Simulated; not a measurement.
# AlCl: geometry and frequencies at several levels

Aim: geometry and frequencies at several levels, for AlCl, with the cost of each level.

Method: the levels named in each step.

**Experimental background.**

For the free AlCl molecule, ultraviolet absorption in laser-ablated gas cooled by helium puts the A¹Π(v′=0) ← X¹Σ⁺(v=0) Q branch of Al³⁵Cl, a peak of overlapping lines, at 38237.4877 ± 0.0005 cm⁻¹ [1]. Laser-induced fluorescence in a cryogenic buffer-gas beam used the same Q transitions, at a nominal wavelength of 261.5 nm [2]. A Dunham fit to the absorption data, which cover only the 0–0 and 1–1 bands, gives a minimum-to-minimum energy Tₑ of 38253.22 ± 0.02 cm⁻¹ [1]. The Q-branch peak lies about 16 cm⁻¹ below this, chiefly because the zero-point energy is smaller in the A state.

For the A state, the fit gives harmonic frequencies ωₑ of 452.54 ± 0.05 cm⁻¹ (Al³⁵Cl) and 447.19 ± 0.05 cm⁻¹ (Al³⁷Cl) [1]; anharmonicity puts the fundamentals about 11 cm⁻¹ lower. The rotational constants Bₑ are 0.24535 ± 0.00002 and 0.23958 ± 0.00002 cm⁻¹, respectively [1]. The equilibrium bond length is reported as 2.1220 Å [1], but Bₑ implies a bond about 0.002 Å longer, so the third decimal is doubtful.

For the a³Π₁ state, two experimental Tₑ values quoted from earlier work are 24593.84 and 24855.46 cm⁻¹ [1]. Their difference is close to the zero-point energy of the triplet state, so the higher value may refer to its v=0 level, counted from the ground-state minimum, rather than to its own minimum. The same two experiments give a³Π₁–a³Π₀ splittings of 65.84 and 62.36 cm⁻¹, and a³Π₂–a³Π₁ splittings of 64.16 and 64.29 cm⁻¹ [1]; the spread is thus much larger for the lower interval.

Sources

[1] "Spectroscopy on the $A^1\Pi \leftarrow X^1\Sigma^+$ Transition of Buffer-Gas Cooled AlCl" (2021, arXiv:2105.01211)
[2] "Low Duty Cycle Pulsed UV Technique for Spectroscopy of Aluminum Monochloride" (2024, arXiv:2406.03483)

Compared below:

From a printed reference work, data compilation, for the gas of AlCl: rotational constant 0.24393 cm⁻¹.

The runs below are set against these values where they give the same quantity.

## 1. The starting structure

Bond lengths: Al1–Cl2 2.037 Å.

Structure file:

```xyz
2

Al    0.0000    0.0000    0.0000
Cl    0.0000    0.0000    2.0367
```

## 2. A rough first relaxation, PBE-D4/def2-SVP

input.yaml

```yaml
crystal:
  periodic: [false, false, false]
  atoms:
    - { symbol: Al, position_ang: [0.0, 0.0, 0.0] }
    - { symbol: Cl, position_ang: [0.0, 0.0, 2.03674] }
basis:
  gaussian: { orbitals: def2-SVP }
hamiltonian:
  xc: pbe
  dispersion: d4
relax:
  f_tol: 0.03
  max_steps: 200
```

On the command line:

```console
dft run input.yaml --threads 1 --pin off --max-ram 2560MiB --backend cpu --events-out ev --progress --plain --runs-dir out
```

Output (excerpt; [...] marks lines left out):

```text
Warning: RAYON_NUM_THREADS=1 ignored (pool sized by the plan → 1); use --threads N
[...]
Functional definition: PBE
[...]
388 factors; their error is unknown
[...]
mean field -19105.85701698 eV, -702.1272949591 hartree, gradient 4.8e-5 eV, S^2 0.000000; 0 other end points of the search recorded, 0 dependent functions left out
[...]
reference -19105.85704264 eV, -702.1272959021 hartree; 15, 15 occupied and 21, 21 virtual orbitals, 388 factors
relax step   1: F+E_penalty+E_count = -19105.89906137 eV  Δ(F+E_penalty+E_count) = +0.000e0 eV  max|allowed force component| = 2.110e0 eV/Å  Δτ_max = 0.0000 Å  (22 SCF iters, accepted)
[...]
relax step   2: F+E_penalty+E_count = -19106.01964968 eV  Δ(F+E_penalty+E_count) = -1.206e-1 eV  max|allowed force component| = 7.361e-2 eV/Å  Δτ_max = 0.0599 Å  (25 SCF iters, accepted)
[...]
relax step   3: F+E_penalty+E_count = -19106.01984364 eV  Δ(F+E_penalty+E_count) = -1.940e-4 eV  max|allowed force component| = 1.962e-2 eV/Å  Δτ_max = 0.0021 Å  (18 SCF iters, accepted)
388 factors; their error is unknown
[...]
mean field -19105.97796577 eV, -702.1317397451 hartree, gradient 4.0e-5 eV, S^2 0.000000; 1 other end points of the search recorded, 0 dependent functions left out
[...]
reference -19105.97799179 eV, -702.1317407014 hartree; 15, 15 occupied and 21, 21 virtual orbitals, 388 factors
Total energy: -19106.01986966 eV, -702.1332796845 hartree
Atom 0 at    -0.000000     0.000000    -0.061945 Å, force     0.000000    -0.000000    -0.019620 eV/Å
Atom 1 at     0.000000    -0.000000     2.098685 Å, force    -0.000000     0.000000     0.019620 eV/Å
Dipole moment:    -0.000000     0.000000    -0.238962 e Å
```

It took 3 s on 1 thread of Arm Neoverse N1, shared host; peak memory 0.083 GiB.

The steps of the relaxation:

| step | energy from step 1 (eV) | largest force component (eV/Å) |
| --- | --- | --- |
| 1 | 0.0000 | 2.1100 |
| 2 | -0.1206 | 0.0736 |
| 3 | -0.1208 | 0.0196 |

Step 1 is the start.

Before: Bond lengths: Al1–Cl2 2.037 Å.

After: Bond lengths: Al1–Cl2 2.161 Å.

## 3. Relaxation, HF/STO-3G

input.yaml

```yaml
crystal:
  periodic: [false, false, false]
  atoms:
    - { symbol: Al, position_ang: [0.0, 0.0, -0.06194499] }
    - { symbol: Cl, position_ang: [0.0, 0.0, 2.09868499] }
basis:
  gaussian: { orbitals: STO-3G }
hamiltonian:
  xc: hf
relax:
  f_tol: 0.002
  max_steps: 150
```

On the command line:

```console
dft run input.yaml --threads 1 --pin off --max-ram 2560MiB --backend cpu --events-out ev --progress --plain --runs-dir out
```

Output (excerpt; [...] marks lines left out):

```text
Warning: RAYON_NUM_THREADS=1 ignored (pool sized by the plan → 1); use --threads N
[...]
Functional definition: HF
[...]
211 factors; integrals over basis functions are off by at most 6.7e-6 eV
[...]
mean field -18875.36712954 eV, -693.6569478273 hartree, gradient 7.1e-6 eV, S^2 0.000000; 0 other end points of the search recorded, 0 dependent functions left out
[...]
reference -18875.36712954 eV, -693.6569478273 hartree; 15, 15 occupied and 3, 3 virtual orbitals, 211 factors
relax step   1: F+E_penalty+E_count = -18875.36712954 eV  Δ(F+E_penalty+E_count) = +0.000e0 eV  max|allowed force component| = 4.235e-2 eV/Å  Δτ_max = 0.0000 Å  (21 SCF iters, accepted)
[...]
relax step   2: F+E_penalty+E_count = -18875.36718323 eV  Δ(F+E_penalty+E_count) = -5.368e-5 eV  max|allowed force component| = 5.656e-3 eV/Å  Δτ_max = 0.0011 Å  (17 SCF iters, accepted)
[...]
relax step   3: F+E_penalty+E_count = -18875.36718421 eV  Δ(F+E_penalty+E_count) = -9.807e-7 eV  max|allowed force component| = 1.828e-5 eV/Å  Δτ_max = 0.0002 Å  (17 SCF iters, accepted)
211 factors; integrals over basis functions are off by at most 6.7e-6 eV
[...]
mean field -18875.36718421 eV, -693.6569498362 hartree, gradient 1.5e-5 eV, S^2 0.000000; 1 other end points of the search recorded, 0 dependent functions left out
[...]
reference -18875.36718421 eV, -693.6569498362 hartree; 15, 15 occupied and 3, 3 virtual orbitals, 211 factors
Total energy: -18875.36718421 eV, -693.6569498362 hartree
Atom 0 at     0.000000    -0.000000    -0.063238 Å, force     0.000000    -0.000000    -0.000018 eV/Å
Atom 1 at    -0.000000     0.000000     2.099978 Å, force    -0.000000     0.000000     0.000018 eV/Å
Dipole moment:    -0.000000    -0.000000    -0.942017 e Å
```

Run time: 0.77 s. Hardware: 1 thread of Arm Neoverse N1, shared host; peak memory 0.072 GiB.

The steps of the relaxation:

| step | E - E(step 1) (eV) | largest force component (eV/Å) |
| --- | --- | --- |
| 1 | 0.0000 | 0.0423 |
| 2 | -0.0001 | 0.0057 |
| 3 | -0.0001 | 0.0000 |

Step 1 is the start.

Before: Bond lengths: Al1–Cl2 2.161 Å.

After: Bond lengths: Al1–Cl2 2.163 Å.

## 4. Frequencies, HF/STO-3G

input.yaml

```yaml
crystal:
  periodic: [false, false, false]
  atoms:
    - { symbol: Al, position_ang: [0.0, 0.0, -0.06323751] }
    - { symbol: Cl, position_ang: [0.0, 0.0, 2.09997751] }
basis:
  gaussian: { orbitals: STO-3G }
hamiltonian:
  xc: hf
phonons: {}
```

On the command line:

```console
dft run input.yaml --threads 1 --pin off --max-ram 2560MiB --backend cpu --events-out ev --progress --plain --runs-dir out
```

Output (excerpt; [...] marks lines left out):

```text
Warning: RAYON_NUM_THREADS=1 ignored (pool sized by the plan → 1); use --threads N
[...]
[... 1 set-up line as earlier in the session ...]
[...]
211 factors; integrals over basis functions are off by at most 6.7e-6 eV
[...]
mean field -18875.36718421 eV, -693.6569498361 hartree, gradient 7.2e-6 eV, S^2 0.000000; 0 other end points of the search recorded, 0 dependent functions left out
[...]
reference -18875.36718421 eV, -693.6569498361 hartree; 15, 15 occupied and 3, 3 virtual orbitals, 211 factors
[...]
211 factors; integrals over basis functions are off by at most 6.7e-6 eV
[...]
mean field -18875.36718421 eV, -693.6569498361 hartree, gradient 2.2e-6 eV, S^2 0.000000; 0 other end points of the search recorded, 0 dependent functions left out
[...]
reference -18875.36718421 eV, -693.6569498361 hartree; 15, 15 occupied and 3, 3 virtual orbitals, 211 factors
[...]
211 factors; integrals over basis functions are off by at most 6.7e-6 eV
[...]
211 factors; integrals over basis functions are off by at most 6.7e-6 eV
[...]
mean field -18875.36713349 eV, -693.6569479725 hartree, gradient 2.2e-6 eV, S^2 0.000000; 0 other end points of the search recorded, 0 dependent functions left out
[...]
reference -18875.36713349 eV, -693.6569479725 hartree; 15, 15 occupied and 3, 3 virtual orbitals, 211 factors
[...]
211 factors; integrals over basis functions are off by at most 6.7e-6 eV
mean field -18875.36713308 eV, -693.6569479574 hartree, gradient 2.2e-6 eV, S^2 0.000000; 0 other end points of the search recorded, 0 dependent functions left out
[...]
reference -18875.36713308 eV, -693.6569479574 hartree; 15, 15 occupied and 3, 3 virtual orbitals, 211 factors
Total energy: -18875.36718421 eV, -693.6569498361 hartree
Atom 0 at     0.000000     0.000000    -0.063238 Å, force     0.000000     0.000000    -0.000018 eV/Å
Atom 1 at     0.000000     0.000000     2.099978 Å, force    -0.000000     0.000000     0.000018 eV/Å
Dipole moment:     0.000000    -0.000000    -0.942017 e Å
Vibrations: 537.77 cm⁻¹, zero-point energy 0.033338 eV
```

Wall time 1.7 s (1 thread of Arm Neoverse N1, shared host); peak memory 0.064 GiB.

Harmonic frequencies (cm⁻¹; negative: imaginary): 538.

## 5. Relaxation, HF/6-31G*

input.yaml

```yaml
crystal:
  periodic: [false, false, false]
  atoms:
    - { symbol: Al, position_ang: [0.0, 0.0, -0.06194499] }
    - { symbol: Cl, position_ang: [0.0, 0.0, 2.09868499] }
basis:
  gaussian: { orbitals: "6-31G*" }
hamiltonian:
  xc: hf
relax:
  f_tol: 0.002
  max_steps: 150
```

On the command line:

```console
dft run input.yaml --threads 1 --pin off --max-ram 2560MiB --backend cpu --events-out ev --progress --plain --runs-dir out
```

Output (excerpt; [...] marks lines left out):

```text
Warning: RAYON_NUM_THREADS=1 ignored (pool sized by the plan → 1); use --threads N
[...]
[... 1 set-up line as earlier in the session ...]
[...]
358 factors; integrals over basis functions are off by at most 2.2e-4 eV
[...]
mean field -19087.40920600 eV, -701.4493504100 hartree, gradient 8.8e-5 eV, S^2 0.000000; 0 other end points of the search recorded, 0 dependent functions left out
[...]
reference -19087.40920600 eV, -701.4493504100 hartree; 15, 15 occupied and 23, 23 virtual orbitals, 358 factors
relax step   1: F+E_penalty+E_count = -19087.40920600 eV  Δ(F+E_penalty+E_count) = +0.000e0 eV  max|allowed force component| = 1.369e-2 eV/Å  Δτ_max = 0.0000 Å  (23 SCF iters, accepted)
[...]
relax step   2: F+E_penalty+E_count = -19087.40921260 eV  Δ(F+E_penalty+E_count) = -6.596e-6 eV  max|allowed force component| = 4.538e-3 eV/Å  Δτ_max = 0.0004 Å  (15 SCF iters, accepted)
[...]
relax step   3: F+E_penalty+E_count = -19087.40921341 eV  Δ(F+E_penalty+E_count) = -8.135e-7 eV  max|allowed force component| = 4.603e-6 eV/Å  Δτ_max = 0.0002 Å  (14 SCF iters, accepted)
358 factors; integrals over basis functions are off by at most 2.2e-4 eV
[...]
mean field -19087.40921341 eV, -701.4493506823 hartree, gradient 2.5e-5 eV, S^2 0.000000; 1 other end points of the search recorded, 0 dependent functions left out
[...]
reference -19087.40921341 eV, -701.4493506823 hartree; 15, 15 occupied and 23, 23 virtual orbitals, 358 factors
Total energy: -19087.40921341 eV, -701.4493506823 hartree
Atom 0 at     0.000000    -0.000000    -0.061404 Å, force    -0.000000     0.000000    -0.000005 eV/Å
Atom 1 at    -0.000000     0.000000     2.098144 Å, force     0.000000     0.000000     0.000005 eV/Å
Dipole moment:    -0.000000    -0.000000    -0.404636 e Å
```

Wall time 2.2 s (1 thread of Arm Neoverse N1, shared host); peak memory 0.077 GiB.

Step by step:

| step | energy from step 1 (eV) | largest force component (eV/Å) |
| --- | --- | --- |
| 1 | 0.0000 | 0.0137 |
| 2 | 0.0000 | 0.0045 |
| 3 | 0.0000 | 0.0000 |

Step 1 is the start.

Before: Bond lengths: Al1–Cl2 2.161 Å.

After: Bond lengths: Al1–Cl2 2.160 Å.

## 6. Frequencies, HF/6-31G*

input.yaml

```yaml
crystal:
  periodic: [false, false, false]
  atoms:
    - { symbol: Al, position_ang: [0.0, 0.0, -0.06140371] }
    - { symbol: Cl, position_ang: [0.0, 0.0, 2.09814371] }
basis:
  gaussian: { orbitals: "6-31G*" }
hamiltonian:
  xc: hf
phonons: {}
```

On the command line:

```console
dft run input.yaml --threads 1 --pin off --max-ram 2560MiB --backend cpu --events-out ev --progress --plain --runs-dir out
```

Output (excerpt; [...] marks lines left out):

```text
Warning: RAYON_NUM_THREADS=1 ignored (pool sized by the plan → 1); use --threads N
[...]
[... 1 set-up line as earlier in the session ...]
[...]
358 factors; integrals over basis functions are off by at most 2.2e-4 eV
[...]
mean field -19087.40921341 eV, -701.4493506822 hartree, gradient 8.8e-5 eV, S^2 0.000000; 0 other end points of the search recorded, 0 dependent functions left out
[...]
reference -19087.40921341 eV, -701.4493506822 hartree; 15, 15 occupied and 23, 23 virtual orbitals, 358 factors
[...]
358 factors; integrals over basis functions are off by at most 2.2e-4 eV
[...]
mean field -19087.40921341 eV, -701.4493506822 hartree, gradient 1.2e-6 eV, S^2 0.000000; 0 other end points of the search recorded, 0 dependent functions left out
[...]
reference -19087.40921341 eV, -701.4493506822 hartree; 15, 15 occupied and 23, 23 virtual orbitals, 358 factors
[...]
358 factors; integrals over basis functions are off by at most 2.2e-4 eV
[...]
358 factors; integrals over basis functions are off by at most 2.2e-4 eV
mean field -19087.40917397 eV, -701.4493492327 hartree, gradient 1.1e-6 eV, S^2 0.000000; 0 other end points of the search recorded, 0 dependent functions left out
[...]
reference -19087.40917397 eV, -701.4493492327 hartree; 15, 15 occupied and 23, 23 virtual orbitals, 358 factors
[...]
358 factors; integrals over basis functions are off by at most 2.2e-4 eV
mean field -19087.40917365 eV, -701.4493492212 hartree, gradient 1.1e-6 eV, S^2 0.000000; 0 other end points of the search recorded, 0 dependent functions left out
[...]
reference -19087.40917365 eV, -701.4493492212 hartree; 15, 15 occupied and 23, 23 virtual orbitals, 358 factors
Total energy: -19087.40921341 eV, -701.4493506822 hartree
Atom 0 at     0.000000     0.000000    -0.061404 Å, force     0.000000     0.000000     0.000002 eV/Å
Atom 1 at     0.000000     0.000000     2.098144 Å, force     0.000000    -0.000000    -0.000002 eV/Å
Dipole moment:     0.000000    -0.000000    -0.404634 e Å
Vibrations: 474.26 cm⁻¹, zero-point energy 0.029401 eV
```

Run time: 5.7 s. Hardware: 1 thread of Arm Neoverse N1, shared host; peak memory 0.074 GiB.

Harmonic frequencies (cm⁻¹; negative: imaginary): 474.

## 7. Relaxation, LDA/def2-SVP

input.yaml

```yaml
crystal:
  periodic: [false, false, false]
  atoms:
    - { symbol: Al, position_ang: [0.0, 0.0, -0.06194499] }
    - { symbol: Cl, position_ang: [0.0, 0.0, 2.09868499] }
basis:
  gaussian: { orbitals: def2-SVP }
hamiltonian:
  xc: lda
relax:
  f_tol: 0.002
  max_steps: 150
```

On the command line:

```console
dft run input.yaml --threads 1 --pin off --max-ram 2560MiB --backend cpu --events-out ev --progress --plain --runs-dir out
```

Output (excerpt; [...] marks lines left out):

```text
Warning: RAYON_NUM_THREADS=1 ignored (pool sized by the plan → 1); use --threads N
[...]
Functional definition: SPW92
[...]
388 factors; their error is unknown
[...]
mean field -19045.62463332 eV, -699.9137956865 hartree, gradient 4.8e-5 eV, S^2 0.000000; 0 other end points of the search recorded, 0 dependent functions left out
[...]
reference -19045.62465787 eV, -699.9137965885 hartree; 15, 15 occupied and 21, 21 virtual orbitals, 388 factors
relax step   1: F+E_penalty+E_count = -19045.62463332 eV  Δ(F+E_penalty+E_count) = +0.000e0 eV  max|allowed force component| = 3.182e-1 eV/Å  Δτ_max = 0.0000 Å  (22 SCF iters, accepted)
[...]
relax step   4: F+E_penalty+E_count = -19045.62856413 eV  Δ(F+E_penalty+E_count) = -4.774e-7 eV  max|allowed force component| = 2.488e-3 eV/Å  Δτ_max = 0.0002 Å  (17 SCF iters, accepted)
[...]
relax step   5: F+E_penalty+E_count = -19045.62856435 eV  Δ(F+E_penalty+E_count) = -2.241e-7 eV  max|allowed force component| = 1.179e-6 eV/Å  Δτ_max = 0.0001 Å  (16 SCF iters, accepted)
388 factors; their error is unknown
mean field -19045.62856435 eV, -699.9139401493 hartree, gradient 1.2e-5 eV, S^2 0.000000; 1 other end points of the search recorded, 0 dependent functions left out
[...]
reference -19045.62858880 eV, -699.9139410478 hartree; 15, 15 occupied and 21, 21 virtual orbitals, 388 factors
Total energy: -19045.62858880 eV, -699.9139410478 hartree
Atom 0 at     0.000000    -0.000000    -0.049806 Å, force     0.000000    -0.000000     0.000001 eV/Å
Atom 1 at    -0.000000     0.000000     2.086546 Å, force    -0.000000     0.000000    -0.000001 eV/Å
Dipole moment:     0.000000     0.000000    -0.210961 e Å
```

Run time: 3 s. Hardware: 1 thread of Arm Neoverse N1, shared host; peak memory 0.082 GiB.

The steps of the relaxation:

```csv
step,E - E(step 1) (eV),largest force component (eV/Å)
1,0.0000,0.3182
2,-0.0036,0.1013
3,-0.0039,0.0044
4,-0.0039,0.0025
5,-0.0039,0.0000
```

Step 1 is the start.

Before: Bond lengths: Al1–Cl2 2.161 Å.

After: Bond lengths: Al1–Cl2 2.136 Å.

## 8. Frequencies, LDA/def2-SVP

input.yaml

```yaml
crystal:
  periodic: [false, false, false]
  atoms:
    - { symbol: Al, position_ang: [0.0, 0.0, -0.04980553] }
    - { symbol: Cl, position_ang: [0.0, 0.0, 2.08654553] }
basis:
  gaussian: { orbitals: def2-SVP }
hamiltonian:
  xc: lda
phonons: {}
```

On the command line:

```console
dft run input.yaml --threads 1 --pin off --max-ram 2560MiB --backend cpu --events-out ev --progress --plain --runs-dir out
```

Output (excerpt; [...] marks lines left out):

```text
Warning: RAYON_NUM_THREADS=1 ignored (pool sized by the plan → 1); use --threads N
[...]
[... 1 set-up line as earlier in the session ...]
[...]
388 factors; their error is unknown
[...]
mean field -19045.62856435 eV, -699.9139401493 hartree, gradient 5.4e-5 eV, S^2 0.000000; 0 other end points of the search recorded, 0 dependent functions left out
[...]
reference -19045.62858880 eV, -699.9139410478 hartree; 15, 15 occupied and 21, 21 virtual orbitals, 388 factors
[...]
388 factors; their error is unknown
[...]
mean field -19045.62856435 eV, -699.9139401493 hartree, gradient 1.1e-6 eV, S^2 0.000000; 0 other end points of the search recorded, 0 dependent functions left out
[...]
reference -19045.62858880 eV, -699.9139410478 hartree; 15, 15 occupied and 21, 21 virtual orbitals, 388 factors
[...]
388 factors; their error is unknown
[...]
reference -19045.62858880 eV, -699.9139410478 hartree; 15, 15 occupied and 21, 21 virtual orbitals, 388 factors
[...]
388 factors; their error is unknown
mean field -19045.62852135 eV, -699.9139385688 hartree, gradient 1.7e-6 eV, S^2 0.000000; 0 other end points of the search recorded, 0 dependent functions left out
[...]
reference -19045.62854581 eV, -699.9139394677 hartree; 15, 15 occupied and 21, 21 virtual orbitals, 388 factors
[...]
388 factors; their error is unknown
[...]
mean field -19045.62852104 eV, -699.9139385575 hartree, gradient 2.1e-6 eV, S^2 0.000000; 0 other end points of the search recorded, 0 dependent functions left out
[...]
reference -19045.62854548 eV, -699.9139394557 hartree; 15, 15 occupied and 21, 21 virtual orbitals, 388 factors
Total energy: -19045.62858880 eV, -699.9139410478 hartree
Atom 0 at     0.000000     0.000000    -0.049806 Å, force     0.000000    -0.000000     0.000002 eV/Å
Atom 1 at     0.000000     0.000000     2.086546 Å, force    -0.000000     0.000000    -0.000002 eV/Å
Dipole moment:    -0.000000    -0.000000    -0.210964 e Å
Vibrations: 495.13 cm⁻¹, zero-point energy 0.030694 eV
```

It took 4.6 s on 1 thread of Arm Neoverse N1, shared host; peak memory 0.077 GiB.

Harmonic frequencies (cm⁻¹; negative: imaginary): 495.

[end of part 1 of 2]
